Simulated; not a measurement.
**TlBr: geometry and frequencies at several levels**

Wanted for TlBr: geometry and frequencies at several levels.

Computed with an electronic-structure code (the levels named in each step, unless a step's input says otherwise).

## 1. The starting structure

Bond lengths: Br1–Tl2 2.701 Å.

Coordinates:

```xyz
2

Br    0.0000    0.0000    0.0000
Tl    0.0000    0.0000    2.7009
```

## 2. A rough first relaxation, PBE-D4/def2-SVP

input.yaml

```yaml
crystal:
  periodic: [false, false, false]
  atoms:
    - { symbol: Br, position_ang: [0.0, 0.0, 0.0] }
    - { symbol: Tl, position_ang: [0.0, 0.0, 2.70091] }
basis:
  gaussian: { orbitals: def2-SVP }
hamiltonian:
  xc: pbe
  dispersion: d4
relax:
  f_tol: 0.03
  max_steps: 200
```

On the command line:

```bash
$ dft run input.yaml --threads 2 --pin off --max-ram 5120MiB --backend cpu --events-out ev --progress --plain --runs-dir out
```

Further steps of the session: Relaxation, PBE0-D4/def2-TZVPP; Frequencies, PBE0-D4/def2-TZVPP; Relaxation, PBE-D4/def2-TZVPP; Frequencies, PBE-D4/def2-TZVPP; Relaxation, r2SCAN-D4/def2-TZVPP; Frequencies, r2SCAN-D4/def2-TZVPP; Relaxation, B3LYP-D4/def2-TZVPP; Frequencies, B3LYP-D4/def2-TZVPP; Relaxation, B2PLYP/def2-TZVPP; Frequencies, B2PLYP/def2-TZVPP.

Before running it: what results should come out? Wanted: Br1–Tl2 at B2PLYP/def2-TZVPP; frequencies at B2PLYP/def2-TZVPP.

**Answer**, as computed:

| quantity | value |
| --- | --- |
| Br1–Tl2 at B2PLYP/def2-TZVPP | 2.662 Å |
| frequencies at B2PLYP/def2-TZVPP | 187 cm⁻¹ |

**Reading.** The Br–Tl distance spreads over 0.033 Å, from PBE0-D4/def2-TZVPP (shortest) to B3LYP-D4/def2-TZVPP. The geometry at B2PLYP/def2-TZVPP gives a rotational constant B of 0.041739 cm⁻¹ for the commonest isotopes; measured is 0.0424 cm⁻¹ (a printed reference work, data compilation), a miss of -1.6 %. The misses by level: PBE0-D4/def2-TZVPP -0.4 % (11 s); PBE-D4/def2-TZVPP -2.0 % (7.7 s); r2SCAN-D4/def2-TZVPP -0.6 % (12 s); B3LYP-D4/def2-TZVPP -2.9 % (12 s); B2PLYP/def2-TZVPP -1.6 % (34 s). A measured dipole moment of BrTl is 4.49 D (Liu, Meijer, Perez-Rios, Phys. Chem. Chem. Phys. 22 (2020) 24191); the calculated 4.77 D misses it by +6.3 %. That is B2PLYP/def2-TZVPP. No mode is imaginary, so the geometry is a minimum. Heavy atoms carry effective core potentials in def2 sets, and spin-orbit coupling is left out.

**Sources of the measured values.**

From a printed reference work, data compilation, for the gas of BrTl: rotational constant 0.0424 cm⁻¹.

Liu, Meijer, Perez-Rios, Phys. Chem. Chem. Phys. 22 (2020) 24191 reports, for the gas of BrTl: dipole moment 4.49 D.

Time and hardware: 10 of the runs behind this (inputs of 2 atoms) needed 4 to 53 s of wall time each (median 11 s), on 2 threads of Arm Neoverse V2. Of these: PBE-D4/def2-TZVPP relaxation, 4 s; r2SCAN-D4/def2-TZVPP relaxation, 6.2 s; PBE-D4/def2-TZVPP vibrational analysis, 8.4 s; B3LYP-D4/def2-TZVPP vibrational analysis, 13 s; B2PLYP/def2-TZVPP relaxation, 17 s; B2PLYP/def2-TZVPP vibrational analysis, 53 s. The times give a sense of scale, and aren't a controlled comparison. The hosts were shared, and the program was a development build.
